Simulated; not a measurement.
# SF₂: geometry and frequencies at several levels

Wanted for SF₂: geometry and frequencies at several levels.

Method: the levels named in each step.

**The experiment to reproduce.**

Sulfur difluoride (SF$_2$), free molecule

Sulfur difluoride is a bent triatomic molecule with a singlet ground state, $\tilde{X}\,^1A_1$ [5]. The data below refer to the gas, except for one set of vibrational frequencies measured in a matrix.

Microwave spectroscopy gives an S–F bond length of $1.5921$ Å and an F–S–F angle of $98.20^\circ$, as compiled in a reference work [2]. A second compilation lists $158.8$ pm and $98^\circ$ [1]. The two lengths differ by about $0.4$ pm, while the angles agree to the nearest degree.

The electric dipole moment is tabulated as $3.50 \times 10^{-30}$ C m [3] and as $1.05$ D [4], which are the same value to the precision quoted.

For the vibrational fundamentals of the ground state, a compilation of gas-phase spectroscopy gives $840$ cm$^{-1}$ for the symmetric stretch $\nu_1$, $357$ cm$^{-1}$ for the bend $\nu_2$ and $809$ cm$^{-1}$ for the antisymmetric stretch $\nu_3$ [7]. Later high-resolution work on the gas places $\nu_3$ a few wavenumbers higher. Compiled values for the matrix-isolated molecule are $825.4$, $357.5$ and $799.2$ cm$^{-1}$ in the same order [6]. The matrix values of the two stretches are thus lower by about $15$ and $10$ cm$^{-1}$, whereas the bend is almost unchanged. Anharmonicity puts the observed stretching fundamentals below the corresponding harmonic frequencies, by roughly $10$ cm$^{-1}$.

Three $5p$ Rydberg states have been observed by mass-selective (3+1) resonance-enhanced multiphoton ionization of $^{32}$SF$_2$, made by a pulsed discharge through SF$_6$ and argon in a molecular beam [5]. Their 0–0 band origins, given as three-photon energies above the vibrationless level of the ground state, are $71837$ cm$^{-1}$ for $\tilde{K}(5p_1)$, $72134$ cm$^{-1}$ for $\tilde{L}(5p_2)$ and $72336$ cm$^{-1}$ for $\tilde{M}(5p_3)$ [5]. These are energies between vibrational levels, and neither vertical excitation energies nor maxima of one-photon absorption. The symmetric S–F stretch, read from the band intervals of each progression, is $915$ cm$^{-1}$ in $\tilde{K}$, $912$ cm$^{-1}$ in $\tilde{L}$ and $926$ cm$^{-1}$ in $\tilde{M}$ [5]. These three frequencies describe the excited states and are to be compared with calculations on those states, not on the ground state.

Sources

[1] a printed reference work, on bonding and geometry of period 3 fluorides
[2] a printed reference work, on gas-phase molecular structures of inorganic molecules
[3] a printed reference work, on dipole and quadrupole moments of gas molecules
[4] a printed reference work, on electric dipole moments of small molecules
[5] "Observation of the 5p Rydberg states of sulfur difluoride radical by resonance-enhanced multiphoton ionization spectroscopy" (2008, arXiv:0808.1200)
[6] a printed reference work, on vibrational frequencies of triatomic metal halide molecules
[7] a printed reference work, on vibrational frequencies of triatomic metal halides

The values used for the comparison:

From NIST CCCBDB Release 22 (SRD 101), experimental dipoles, for the gas of F2S: dipole moment 1.05 D.

The results are compared with them further down.

## 1. The system as given

Bond lengths: F1–S2 1.633 Å, S2–F3 1.633 Å. Angles: F1–S2–F3 97.4°.

As a file:

```xyz
3

F    -1.2258   -0.4954   -0.0026
S    -0.0009    0.5844   -0.0029
F     1.2275   -0.4910    0.0075
```

## 2. A rough first relaxation, PBE-D4/def2-SVP

This run stands in another session on the same molecule. It ended at:

```xyz
3

F    -1.2554   -0.4863   -0.0028
S    -0.0009    0.5662   -0.0028
F     1.2571   -0.4818    0.0076
```

## 3. Relaxation, HF/STO-3G

Input file input.yaml:

```yaml
crystal:
  periodic: [false, false, false]
  atoms:
    - { symbol: F, position_ang: [-1.25535389, -0.48628981, -0.00277686] }
    - { symbol: S, position_ang: [-0.000939, 0.56618457, -0.00280015] }
    - { symbol: F, position_ang: [1.25713289, -0.48184476, 0.00756701] }
basis:
  gaussian: { orbitals: STO-3G }
hamiltonian:
  xc: hf
relax:
  f_tol: 0.002
  max_steps: 150
```

Started as:

```
$ dft run input.yaml --threads 2 --pin off --max-ram 5120MiB --backend cpu --events-out ev --progress --plain --runs-dir out
```

The program printed, shortened:

```text
Warning: RAYON_NUM_THREADS=2 ignored (pool sized by the plan → 2); use --threads N
[...]
Functional definition: HF
[...]
257 factors; integrals over basis functions are off by at most 3.1e-6 eV
[...]
mean field -16032.20617937 eV, -589.1727100723 hartree, gradient 1.5e-5 eV, S^2 0.000000; 0 other end points of the search recorded, 0 dependent functions left out
[...]
reference -16032.20617937 eV, -589.1727100723 hartree; 17, 17 occupied and 2, 2 virtual orbitals, 257 factors
relax step   1: F+E_penalty+E_count = -16032.20617937 eV  Δ(F+E_penalty+E_count) = +0.000e0 eV  max|allowed force component| = 9.621e-1 eV/Å  Δτ_max = 0.0000 Å  (27 SCF iters, accepted)
[...]
relax step   4: F+E_penalty+E_count = -16032.25544750 eV  Δ(F+E_penalty+E_count) = +2.255e-4 eV  max|allowed force component| = 1.134e-1 eV/Å  Δτ_max = 0.0045 Å  (24 SCF iters, rejected (line search))
[...]
relax step   5: F+E_penalty+E_count = -16032.25570229 eV  Δ(F+E_penalty+E_count) = -2.929e-5 eV  max|allowed force component| = 2.207e-4 eV/Å  Δτ_max = 0.0015 Å  (24 SCF iters, accepted)
257 factors; integrals over basis functions are off by at most 3.1e-6 eV
mean field -16032.25570229 eV, -589.1745300060 hartree, gradient 1.4e-5 eV, S^2 0.000000; 1 other end points of the search recorded, 0 dependent functions left out
[...]
reference -16032.25570229 eV, -589.1745300060 hartree; 17, 17 occupied and 2, 2 virtual orbitals, 257 factors
Total energy: -16032.25570229 eV, -589.1745300060 hartree
Atom 0 at    -1.201150    -0.508321    -0.002444 Å, force    -0.000221    -0.000070    -0.000001 eV/Å
Atom 1 at    -0.001021     0.610442    -0.003019 Å, force     0.000000     0.000139    -0.000001 eV/Å
Atom 2 at     1.203011    -0.504071     0.007454 Å, force     0.000221    -0.000069     0.000001 eV/Å
Dipole moment:    -0.000309     0.176947    -0.000875 e Å
```

Wall time 0.68 s (2 threads of Arm Neoverse V1, shared host); peak memory 0.072 GiB.

The steps of the relaxation:

| step | E - E(step 1) (eV) | largest force component (eV/Å) |
| --- | --- | --- |
| 1 | 0.0000 | 0.9621 |
| 2 | -0.0436 | 0.2938 |
| 3 | -0.0495 | 0.0168 |
| 4 | -0.0493 | 0.1134 |
| 5 | -0.0495 | 0.0002 |

Step 1 is the start. Step 4 was tried and not accepted.

Before: Bond lengths: F1–S2 1.637 Å, S2–F3 1.637 Å. Angles: F1–S2–F3 100.2°.

After: Bond lengths: F1–S2 1.641 Å, S2–F3 1.641 Å. Angles: F1–S2–F3 94.2°.

## 4. Frequencies, HF/STO-3G

Input file input.yaml:

```yaml
crystal:
  periodic: [false, false, false]
  atoms:
    - { symbol: F, position_ang: [-1.20115039, -0.50832064, -0.00244441] }
    - { symbol: S, position_ang: [-0.00102064, 0.61044182, -0.00301909] }
    - { symbol: F, position_ang: [1.20301104, -0.50407119, 0.0074535] }
basis:
  gaussian: { orbitals: STO-3G }
hamiltonian:
  xc: hf
phonons: {}
```

Started as:

```
$ dft run input.yaml --threads 2 --pin off --max-ram 5120MiB --backend cpu --events-out ev --progress --plain --runs-dir out
```

The program printed, shortened:

```text
Warning: RAYON_NUM_THREADS=2 ignored (pool sized by the plan → 2); use --threads N
[...]
[... 1 set-up line as earlier in the session ...]
[...]
257 factors; integrals over basis functions are off by at most 3.1e-6 eV
[...]
mean field -16032.25570220 eV, -589.1745300026 hartree, gradient 1.8e-5 eV, S^2 0.000000; 0 other end points of the search recorded, 0 dependent functions left out
[...]
reference -16032.25570220 eV, -589.1745300026 hartree; 17, 17 occupied and 2, 2 virtual orbitals, 257 factors
[...]
257 factors; integrals over basis functions are off by at most 3.1e-6 eV
[...]
mean field -16032.25562881 eV, -589.1745273058 hartree, gradient 1.4e-6 eV, S^2 0.000000; 0 other end points of the search recorded, 0 dependent functions left out
[...]
reference -16032.25562881 eV, -589.1745273058 hartree; 17, 17 occupied and 2, 2 virtual orbitals, 257 factors
[...]
257 factors; integrals over basis functions are off by at most 3.1e-6 eV
[...]
mean field -16032.25559753 eV, -589.1745261559 hartree, gradient 1.4e-6 eV, S^2 0.000000; 0 other end points of the search recorded, 0 dependent functions left out
[...]
reference -16032.25559753 eV, -589.1745261559 hartree; 17, 17 occupied and 2, 2 virtual orbitals, 257 factors
[...]
257 factors; integrals over basis functions are off by at most 3.1e-6 eV
mean field -16032.25559839 eV, -589.1745261875 hartree, gradient 1.4e-6 eV, S^2 0.000000; 0 other end points of the search recorded, 0 dependent functions left out
[...]
reference -16032.25559839 eV, -589.1745261875 hartree; 17, 17 occupied and 2, 2 virtual orbitals, 257 factors
Total energy: -16032.25570220 eV, -589.1745300026 hartree
Atom 0 at    -1.201150    -0.508321    -0.002444 Å, force    -0.000221    -0.000068    -0.000001 eV/Å
Atom 1 at    -0.001021     0.610442    -0.003019 Å, force    -0.000000     0.000135    -0.000001 eV/Å
Atom 2 at     1.203011    -0.504071     0.007454 Å, force     0.000222    -0.000067     0.000001 eV/Å
Dipole moment:    -0.000309     0.176948    -0.000875 e Å
Vibrations: 378.65 1040.46 1047.57 cm⁻¹, zero-point energy 0.152915 eV
```

Run time: 0.59 s. Hardware: 2 threads of Arm Neoverse V1, shared host; peak memory 0.067 GiB.

Harmonic frequencies (cm⁻¹; negative: imaginary): 379, 1040, 1048.

## 5. Relaxation, HF/6-31G*

Input file input.yaml:

```yaml
crystal:
  periodic: [false, false, false]
  atoms:
    - { symbol: F, position_ang: [-1.25535389, -0.48628981, -0.00277686] }
    - { symbol: S, position_ang: [-0.000939, 0.56618457, -0.00280015] }
    - { symbol: F, position_ang: [1.25713289, -0.48184476, 0.00756701] }
basis:
  gaussian: { orbitals: "6-31G*" }
hamiltonian:
  xc: hf
relax:
  f_tol: 0.002
  max_steps: 150
```

Started as:

```
$ dft run input.yaml --threads 2 --pin off --max-ram 5120MiB --backend cpu --events-out ev --progress --plain --runs-dir out
```

The program printed, shortened:

```text
Warning: RAYON_NUM_THREADS=2 ignored (pool sized by the plan → 2); use --threads N
[...]
[... 1 set-up line as earlier in the session ...]
[...]
451 factors; integrals over basis functions are off by at most 1.1e-4 eV
[...]
mean field -16226.37671949 eV, -596.3083458082 hartree, gradient 1.9e-5 eV, S^2 0.000000; 0 other end points of the search recorded, 0 dependent functions left out
[...]
reference -16226.37671949 eV, -596.3083458082 hartree; 17, 17 occupied and 32, 32 virtual orbitals, 451 factors
relax step   1: F+E_penalty+E_count = -16226.37671949 eV  Δ(F+E_penalty+E_count) = +0.000e0 eV  max|allowed force component| = 1.999e0 eV/Å  Δτ_max = 0.0000 Å  (34 SCF iters, accepted)
[...]
relax step   4: F+E_penalty+E_count = -16226.48149655 eV  Δ(F+E_penalty+E_count) = -5.543e-4 eV  max|allowed force component| = 4.723e-2 eV/Å  Δτ_max = 0.0039 Å  (27 SCF iters, accepted)
[...]
relax step   5: F+E_penalty+E_count = -16226.48162598 eV  Δ(F+E_penalty+E_count) = -1.294e-4 eV  max|allowed force component| = 6.113e-4 eV/Å  Δτ_max = 0.0029 Å  (27 SCF iters, accepted)
451 factors; integrals over basis functions are off by at most 1.3e-4 eV
mean field -16226.48162598 eV, -596.3122010504 hartree, gradient 1.2e-5 eV, S^2 0.000000; 1 other end points of the search recorded, 0 dependent functions left out
[...]
reference -16226.48162598 eV, -596.3122010504 hartree; 17, 17 occupied and 32, 32 virtual orbitals, 451 factors
Total energy: -16226.48162598 eV, -596.3122010504 hartree
Atom 0 at    -1.196058    -0.483082    -0.002548 Å, force     0.000529    -0.000305     0.000004 eV/Å
Atom 1 at    -0.000933     0.559983    -0.002769 Å, force    -0.000001     0.000611    -0.000003 eV/Å
Atom 2 at     1.197830    -0.478851     0.007308 Å, force    -0.000528    -0.000306    -0.000001 eV/Å
Dipole moment:    -0.000585     0.334730    -0.001656 e Å
```

Run time: 1.6 s. Hardware: 2 threads of Arm Neoverse V1, shared host; peak memory 0.084 GiB.

The steps of the relaxation:

```csv
step,E - E(step 1) (eV),largest force component (eV/Å)
1,0.0000,1.9989
2,-0.0735,1.2288
3,-0.1042,0.1024
4,-0.1048,0.0472
5,-0.1049,0.0006
```

Step 1 is the start.

Before: Bond lengths: F1–S2 1.637 Å, S2–F3 1.637 Å. Angles: F1–S2–F3 100.2°.

After: Bond lengths: F1–S2 1.586 Å, S2–F3 1.586 Å. Angles: F1–S2–F3 98.0°.

## 6. Frequencies, HF/6-31G*

Input file input.yaml:

```yaml
crystal:
  periodic: [false, false, false]
  atoms:
    - { symbol: F, position_ang: [-1.1960577, -0.48308222, -0.00254806] }
    - { symbol: S, position_ang: [-0.00093254, 0.55998295, -0.00276949] }
    - { symbol: F, position_ang: [1.19783024, -0.47885074, 0.00730755] }
basis:
  gaussian: { orbitals: "6-31G*" }
hamiltonian:
  xc: hf
phonons: {}
```

Started as:

```
$ dft run input.yaml --threads 2 --pin off --max-ram 5120MiB --backend cpu --events-out ev --progress --plain --runs-dir out
```

The program printed, shortened:

```text
Warning: RAYON_NUM_THREADS=2 ignored (pool sized by the plan → 2); use --threads N
[...]
[... 1 set-up line as earlier in the session ...]
[...]
449 factors; integrals over basis functions are off by at most 1.3e-4 eV
[...]
mean field -16226.48160913 eV, -596.3122004314 hartree, gradient 8.7e-6 eV, S^2 0.000000; 0 other end points of the search recorded, 0 dependent functions left out
[...]
reference -16226.48160913 eV, -596.3122004314 hartree; 17, 17 occupied and 32, 32 virtual orbitals, 449 factors
[...]
449 factors; integrals over basis functions are off by at most 1.3e-4 eV
[...]
mean field -16226.48155202 eV, -596.3121983327 hartree, gradient 1.7e-6 eV, S^2 0.000000; 0 other end points of the search recorded, 0 dependent functions left out
[...]
reference -16226.48155202 eV, -596.3121983327 hartree; 17, 17 occupied and 32, 32 virtual orbitals, 449 factors
[...]
449 factors; integrals over basis functions are off by at most 1.2e-4 eV
[...]
mean field -16226.48152293 eV, -596.3121972634 hartree, gradient 1.4e-6 eV, S^2 0.000000; 0 other end points of the search recorded, 0 dependent functions left out
[...]
reference -16226.48152293 eV, -596.3121972634 hartree; 17, 17 occupied and 32, 32 virtual orbitals, 449 factors
[...]
449 factors; integrals over basis functions are off by at most 1.2e-4 eV
mean field -16226.48152503 eV, -596.3121973406 hartree, gradient 1.5e-6 eV, S^2 0.000000; 0 other end points of the search recorded, 0 dependent functions left out
[...]
reference -16226.48152503 eV, -596.3121973406 hartree; 17, 17 occupied and 32, 32 virtual orbitals, 449 factors
Total energy: -16226.48160913 eV, -596.3122004314 hartree
Atom 0 at    -1.196058    -0.483082    -0.002548 Å, force     0.000542    -0.000284     0.000004 eV/Å
Atom 1 at    -0.000933     0.559983    -0.002769 Å, force    -0.000001     0.000570    -0.000003 eV/Å
Atom 2 at     1.197830    -0.478851     0.007308 Å, force    -0.000541    -0.000286    -0.000001 eV/Å
Dipole moment:    -0.000585     0.334730    -0.001656 e Å
Vibrations: 379.89 925.73 939.68 cm⁻¹, zero-point energy 0.139191 eV
```

Run time: 1.4 s. Hardware: 2 threads of Arm Neoverse V1, shared host; peak memory 0.082 GiB.

Harmonic frequencies (cm⁻¹; negative: imaginary): 380, 926, 940.

## 7. Relaxation, LDA/def2-SVP

Input file input.yaml:

```yaml
crystal:
  periodic: [false, false, false]
  atoms:
    - { symbol: F, position_ang: [-1.25535389, -0.48628981, -0.00277686] }
    - { symbol: S, position_ang: [-0.000939, 0.56618457, -0.00280015] }
    - { symbol: F, position_ang: [1.25713289, -0.48184476, 0.00756701] }
basis:
  gaussian: { orbitals: def2-SVP }
hamiltonian:
  xc: lda
relax:
  f_tol: 0.002
  max_steps: 150
```

Started as:

```
$ dft run input.yaml --threads 2 --pin off --max-ram 5120MiB --backend cpu --events-out ev --progress --plain --runs-dir out
```

The program printed, shortened:

```text
Warning: RAYON_NUM_THREADS=2 ignored (pool sized by the plan → 2); use --threads N
[...]
Functional definition: SPW92
[...]
501 factors; their error is unknown
[...]
mean field -16187.82724469 eV, -594.8916787388 hartree, gradient 5.4e-5 eV, S^2 0.000000; 0 other end points of the search recorded, 0 dependent functions left out
[...]
reference -16187.82725436 eV, -594.8916790942 hartree; 17, 17 occupied and 29, 29 virtual orbitals, 501 factors
relax step   1: F+E_penalty+E_count = -16187.82724469 eV  Δ(F+E_penalty+E_count) = +0.000e0 eV  max|allowed force component| = 9.073e-1 eV/Å  Δτ_max = 0.0000 Å  (24 SCF iters, accepted)
[...]
relax step   4: F+E_penalty+E_count = -16187.84550307 eV  Δ(F+E_penalty+E_count) = +5.679e-6 eV  max|allowed force component| = 2.089e-2 eV/Å  Δτ_max = 0.0004 Å  (18 SCF iters, rejected (line search))
[...]
relax step   5: F+E_penalty+E_count = -16187.84550976 eV  Δ(F+E_penalty+E_count) = -1.007e-6 eV  max|allowed force component| = 7.769e-4 eV/Å  Δτ_max = 0.0002 Å  (18 SCF iters, accepted)
501 factors; their error is unknown
mean field -16187.84550976 eV, -594.8923499679 hartree, gradient 4.9e-6 eV, S^2 0.000000; 1 other end points of the search recorded, 0 dependent functions left out
[...]
reference -16187.84551949 eV, -594.8923503256 hartree; 17, 17 occupied and 29, 29 virtual orbitals, 501 factors
Total energy: -16187.84551949 eV, -594.8923503256 hartree
Atom 0 at    -1.233655    -0.482509    -0.002706 Å, force     0.000761     0.000390     0.000001 eV/Å
Atom 1 at    -0.000930     0.558703    -0.002763 Å, force    -0.000000    -0.000777     0.000004 eV/Å
Atom 2 at     1.235426    -0.478144     0.007459 Å, force    -0.000761     0.000386    -0.000005 eV/Å
Dipole moment:    -0.000441     0.252241    -0.001248 e Å
```

Run time: 1.6 s. Hardware: 2 threads of Arm Neoverse V1, shared host; peak memory 0.087 GiB.

Relaxation path:

| step | energy from step 1 (eV) | largest force component (eV/Å) |
| --- | --- | --- |
| 1 | 0.0000 | 0.9073 |
| 2 | -0.0116 | 0.5582 |
| 3 | -0.0183 | 0.0054 |
| 4 | -0.0183 | 0.0209 |
| 5 | -0.0183 | 0.0008 |

Step 1 is the start. Step 4 was tried and not accepted.

Before: Bond lengths: F1–S2 1.637 Å, S2–F3 1.637 Å. Angles: F1–S2–F3 100.2°.

After: Bond lengths: F1–S2 1.614 Å, S2–F3 1.614 Å. Angles: F1–S2–F3 99.8°.

## 8. Frequencies, LDA/def2-SVP

Input file input.yaml:

```yaml
crystal:
  periodic: [false, false, false]
  atoms:
    - { symbol: F, position_ang: [-1.23365543, -0.48250886, -0.00270601] }
    - { symbol: S, position_ang: [-0.00093033, 0.55870312, -0.00276316] }
    - { symbol: F, position_ang: [1.23542575, -0.47814426, 0.00745917] }
basis:
  gaussian: { orbitals: def2-SVP }
hamiltonian:
  xc: lda
phonons: {}
```

Started as:

```
$ dft run input.yaml --threads 2 --pin off --max-ram 5120MiB --backend cpu --events-out ev --progress --plain --runs-dir out
```

The program printed, shortened:

```text
Warning: RAYON_NUM_THREADS=2 ignored (pool sized by the plan → 2); use --threads N
[...]
[... 1 set-up line as earlier in the session ...]
[...]
501 factors; their error is unknown
[...]
mean field -16187.84550976 eV, -594.8923499679 hartree, gradient 2.7e-5 eV, S^2 0.000000; 0 other end points of the search recorded, 0 dependent functions left out
[...]
reference -16187.84551949 eV, -594.8923503256 hartree; 17, 17 occupied and 29, 29 virtual orbitals, 501 factors
[...]
501 factors; their error is unknown
[...]
mean field -16187.84546564 eV, -594.8923483465 hartree, gradient 1.1e-6 eV, S^2 0.000000; 0 other end points of the search recorded, 0 dependent functions left out
[...]
reference -16187.84547538 eV, -594.8923487044 hartree; 17, 17 occupied and 29, 29 virtual orbitals, 501 factors
[...]
501 factors; their error is unknown
[...]
501 factors; their error is unknown
mean field -16187.84544046 eV, -594.8923474210 hartree, gradient 1.6e-6 eV, S^2 0.000000; 0 other end points of the search recorded, 0 dependent functions left out
[...]
reference -16187.84545019 eV, -594.8923477789 hartree; 17, 17 occupied and 29, 29 virtual orbitals, 501 factors
[...]
501 factors; their error is unknown
mean field -16187.84543864 eV, -594.8923473544 hartree, gradient 1.6e-6 eV, S^2 0.000000; 0 other end points of the search recorded, 0 dependent functions left out
[...]
reference -16187.84544837 eV, -594.8923477119 hartree; 17, 17 occupied and 29, 29 virtual orbitals, 501 factors
Total energy: -16187.84551949 eV, -594.8923503256 hartree
Atom 0 at    -1.233655    -0.482509    -0.002706 Å, force     0.000760     0.000390     0.000001 eV/Å
Atom 1 at    -0.000930     0.558703    -0.002763 Å, force     0.000001    -0.000778     0.000004 eV/Å
Atom 2 at     1.235426    -0.478144     0.007459 Å, force    -0.000762     0.000387    -0.000005 eV/Å
Dipole moment:    -0.000441     0.252241    -0.001248 e Å
Vibrations: 323.96 841.91 851.72 cm⁻¹, zero-point energy 0.125074 eV
```

It took 1.4 s on 2 threads of Arm Neoverse V1, shared host; peak memory 0.085 GiB.

Harmonic frequencies (cm⁻¹; negative: imaginary): 324, 842, 852.

[end of part 1 of 2]
